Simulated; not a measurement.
# One shape, several levels: SO3 (sulfur trioxide)

Wanted: a comparison of 6 runs (UHF/STO-3G, HSE06/STO-3G, RPA@PBE/STO-3G, BCCD(T)/STO-3G, CCSD/STO-3G, FCI/STO-3G) of SO3 (sulfur trioxide). 

Program for the calculation: unnamed code.

32 further runs of the same task are left out: 12 that didn't finish, 20 set aside as unsound or not needed.

**Experimental background.**

Sulfur trioxide, SO₃, free molecule

The free SO₃ molecule is planar with D₃h symmetry, its three equivalent S–O bonds having strong multiple-bond character and a length of 1.4198 Å from infrared spectroscopy, a compiled value [8]. Removing one oxygen atom to leave SO₂ takes 342.7 kJ/mol in a reference compilation [7]. A static well depth exceeds the zero-kelvin dissociation energy by roughly 14 kJ/mol, the zero-point energy lost when the bond breaks.

For formation of the gas from the elements, reference works give enthalpies of −94.6 kcal/mol at 298.16 K [1], −94.39 kcal/mol at 298.15 K [2] and −395.4 kJ/mol [3]; these agree to within about 1 kJ/mol. The compiled standard molar entropy of the gas is 256.65 J/(mol K) at 298.15 K [4].

The electrons are firmly held, with a compiled first ionisation energy of 12.82 eV [6]. The oxygen atoms are only weakly basic: the compiled proton affinity is 588.3 kJ/mol [5], well below that of water.

The asymmetric stretch ν₃ is represented by an infrared band at 1396 cm⁻¹, assigned to SO₃ in an SO₂-containing mixed ice irradiated with soft X-rays at 50 K [9]. The same table also lists the band for unirradiated ice at 90 K [9], which makes its assignment to an irradiation product uncertain. It belongs in any case to a molecule in ice, and is a poor reference for the free molecule.

Sources

[1] a printed reference work, on thermodynamic properties and molecular dipole moments tables
[2] a printed reference work, on heats and free energies of formation of compounds
[3] a printed reference work, on standard thermodynamic properties of inorganic and organic substances
[4] a printed reference work, on thermochemical data of inorganic oxides and sulfates
[5] a printed reference work, on gas-phase proton affinities of small molecules
[6] a printed reference work, on ionisation energies of gas-phase atoms and small molecules
[7] a printed reference work, on melting points, boiling points and bond dissociation energies
[8] a printed reference work, on gas-phase molecular structures of inorganic molecules
[9] "The effect of broadband soft X-rays in SO2-containing ices: Implication on the photochemistry of ices towards young stellar objects" (2015, arXiv:1509.00237)

This is context; the session makes no direct comparison.

**1. The system as given**

SO3 has 4 atoms, charge 0, and is taken as a singlet. SMILES: `O=S(=O)=O`. The S2–O1 distance was set to 1.774 Å, away from the relaxed value.

Bond lengths: O1–S2 1.774 Å, S2–O3 1.419 Å, S2–O4 1.419 Å. Angles: O1–S2–O3 120.0°, O1–S2–O4 120.0°, O3–S2–O4 120.0°.

**2. A single-point energy at UHF/STO-3G (run 1)**

File input.yaml:

```yaml
basis:
  gaussian:
    orbitals: STO-3G
crystal:
  periodic: [false, false, false]
  atoms:
    - {symbol: O, position_ang: [-1.402002, -0.855778, 0.670928]}
    - {symbol: S, position_ang: [0.000010, -0.000030, -0.000040]}
    - {symbol: O, position_ang: [1.308940, -0.327680, 0.440460]}
    - {symbol: O, position_ang: [-0.187380, 1.012320, -0.977150]}
accuracy: high
hamiltonian:
  xc: hf
magnetization:
  spin_polarized: true
```

On the command line:

```bash
dft run input.yaml --threads 1 --pin off --max-ram 3480MiB --events-out events.jsonl --progress --plain --runs-dir runs
```

Log:

```text
Warning: RAYON_NUM_THREADS=1 ignored (pool sized by the plan → 1); use --threads N
Functional definition: HF
  name "HF"
  exchange = exact_x
  correlation = 0
461 factors; integrals over basis functions are off by at most 2.5e-8 eV
mean field evaluation 1: about -16703.5971 eV, gradient 3.7e1 eV
mean field evaluation 2: about -16703.6995 eV, gradient 3.8e1 eV
mean field evaluation 4: about -16713.9040 eV, gradient 1.1e1 eV
mean field evaluation 8: about -16715.2051 eV, gradient 2.5e-1 eV
mean field evaluation 16: about -16715.2893 eV, gradient 5.6e-1 eV
mean field evaluation 32: about -16715.3362 eV, gradient 1.5e0 eV
mean field evaluation 64: about -16716.0570 eV, gradient 5.7e-4 eV
mean field evaluation 96: about -16716.8132 eV, gradient 1.2e0 eV
mean field evaluation 128: about -16716.4971 eV, gradient 2.5e0 eV
mean field evaluation 160: about -16706.1265 eV, gradient 1.9e1 eV
mean field evaluation 192: about -16716.8994 eV, gradient 1.3e-2 eV
mean field evaluation 224: about -16715.1133 eV, gradient 1.3e0 eV
mean field evaluation 256: about -16711.5340 eV, gradient 5.7e0 eV
mean field evaluation 288: about -16710.6547 eV, gradient 6.4e0 eV
mean field evaluation 320: about -16705.2073 eV, gradient 2.1e1 eV
mean field evaluation 352: about -16701.3629 eV, gradient 1.8e1 eV
mean field evaluation 384: about -16716.5098 eV, gradient 3.6e0 eV
mean field -16716.89940736 eV, -614.3347220991 hartree, gradient 2.6e-8 eV, S^2 1.236130; 11 other end points of the search recorded, 0 dependent functions left out
reference -16716.89940736 eV, -614.3347220991 hartree; 20, 20 occupied and 4, 4 virtual orbitals, 461 factors
Total energy: -16716.89940736 eV, -614.3347220991 hartree
```

It took 2.8 s on 1 thread of Arm Neoverse V1, shared host.

**3. The energy at HSE06/STO-3G (run 2)**

File run.yaml:

```yaml
basis:
  gaussian:
    orbitals: STO-3G
crystal:
  periodic: [false, false, false]
  atoms:
    - symbol: O
      position_ang: [-1.402002, -0.855778, 0.670928]
    - symbol: S
      position_ang: [0.000010, -0.000030, -0.000040]
    - symbol: O
      position_ang: [1.308940, -0.327680, 0.440460]
    - symbol: O
      position_ang: [-0.187380, 1.012320, -0.977150]
hamiltonian:
  xc: {name: HSE06}
accuracy: high
```

On the command line:

```bash
dft run run.yaml --threads 1 --pin off --max-ram 3480MiB --events-out events.jsonl --progress --plain --runs-dir runs
```

Log:

```text
Warning: RAYON_NUM_THREADS=1 ignored (pool sized by the plan → 1); use --threads N
Functional definition: HSE06
  name "HSE06"
  parameter a = 0.25
  parameter omega = 0.11/bohr
  exchange = pbe_x - a*pbe_x_sr(omega) + a*exact_x_sr(omega)
  correlation = pbe_c
461 factors; integrals over basis functions are off by at most 2.5e-8 eV
49 factors; integrals over basis functions are off by at most 7.5e-10 eV
mean field evaluation 1: about -16738.3600 eV, gradient 6.0e1 eV
mean field evaluation 2: about -16678.1824 eV, gradient 1.3e2 eV
mean field evaluation 4: about -16743.1455 eV, gradient 5.1e1 eV
mean field evaluation 8: about -16751.2747 eV, gradient 4.8e-1 eV
mean field evaluation 16: about -16751.3162 eV, gradient 1.1e-5 eV
mean field -16751.31618416 eV, -615.5995153180 hartree, gradient 1.8e-8 eV, S^2 0.000000; 0 other end points of the search recorded, 0 dependent functions left out
reference -16751.31618509 eV, -615.5995153522 hartree; 20, 20 occupied and 4, 4 virtual orbitals, 461 factors
Total energy: -16751.31618509 eV, -615.5995153522 hartree
```

Run time: 1.6 s. Hardware: 1 thread of Arm Neoverse V1, shared host; peak memory 0.098 GiB.

Runs 3 to 5 aren't shown in full; the table further down has their settings and results.

**4. A single-point energy at FCI/STO-3G (run 6)**

input.yaml, as its differences from that of step 2:

```diff
@@ -1,4 +1 @@
-basis:
-  gaussian:
-    orbitals: STO-3G
 crystal:
@@ -10,6 +7,8 @@
     - {symbol: O, position_ang: [-0.187380, 1.012320, -0.977150]}
+basis:
+  gaussian:
+    orbitals: STO-3G
+correlation:
+  method: fci
+  frozen_orbitals: {O: 1, S: 5}
 accuracy: high
-hamiltonian:
-  xc: hf
-magnetization:
-  spin_polarized: true
```

On the command line:

```bash
dft run input.yaml --threads 1 --pin off --max-ram 3480MiB --events-out events.jsonl --progress --plain --runs-dir runs
```

Log, cut to the lines that bear on the results:

```text
Warning: RAYON_NUM_THREADS=1 ignored (pool sized by the plan → 1); use --threads N
[... 2 set-up lines as earlier in the session ...]
[...]
461 factors; integrals over basis functions are off by at most 2.5e-8 eV
[...]
mean field -16715.20702402 eV, -614.2725281587 hartree, gradient 2.8e-8 eV, S^2 0.000000; 2 other end points of the search recorded, 0 dependent functions left out; unrestricted orbitals would lower it
unrestricted determinant -16716.89940735 eV, -614.3347220988 hartree, S^2 1.2362
8 core orbitals not correlated: weight in the atoms' cores, before any rotation towards them, 1.000 or more for the frozen orbitals, at most 0.000 for the correlated occupied ones
reference -16715.20702402 eV, -614.2725281587 hartree; 12, 12 occupied and 4, 4 virtual orbitals, 461 factors
state -16722.30338804 eV, -614.5333147262 hartree
Total energy: -16722.30338804 eV, -614.5333147262 hartree
```

Wall time 24 s (1 thread of Arm Neoverse V1, shared host); peak memory 0.31 GiB.

**5. The series**

```tsv
run	level	frozen core orbitals	energy (Eh)	wall time
1	UHF/STO-3G	–	-614.334722	2.8 s
2	HSE06/STO-3G	–	-615.599515	1.6 s
3	RPA@PBE/STO-3G	8	-614.634296	2.7 s
4	BCCD(T)/STO-3G	8	-614.526833	0.44 s
5	CCSD/STO-3G	8	-614.501143	0.34 s
6	FCI/STO-3G	8	-614.533315	24 s
```

**6. Summary of results**

| quantity | value |
| --- | --- |
| run 6: total energy | -614.53331 Eh |
| run 6: correlation energy (8 core orbitals frozen) | -260.8 mEh |

**Reading.** Against full CI in this basis: UHF +198.6 mEh; BCCD(T) +6.5 mEh; CCSD +32.2 mEh. In run 5 the T1 diagnostic is large, so a single reference may not serve. In runs 4, 5 the log says that unrestricted orbitals would lower the reference, so the values rest on an unstable closed-shell determinant (other closed-shell runs at this shape may share the fault). In runs 1, 2, 3, 4, 5, 6 the basis is minimal, so the values are rough. Spin contamination of the reference: run 1 ⟨S²⟩ = 1.24. Where it is this large, the reference is a mixture of spin states, and values that rest on it are in doubt. All runs together took 32 s, the longest 24 s.
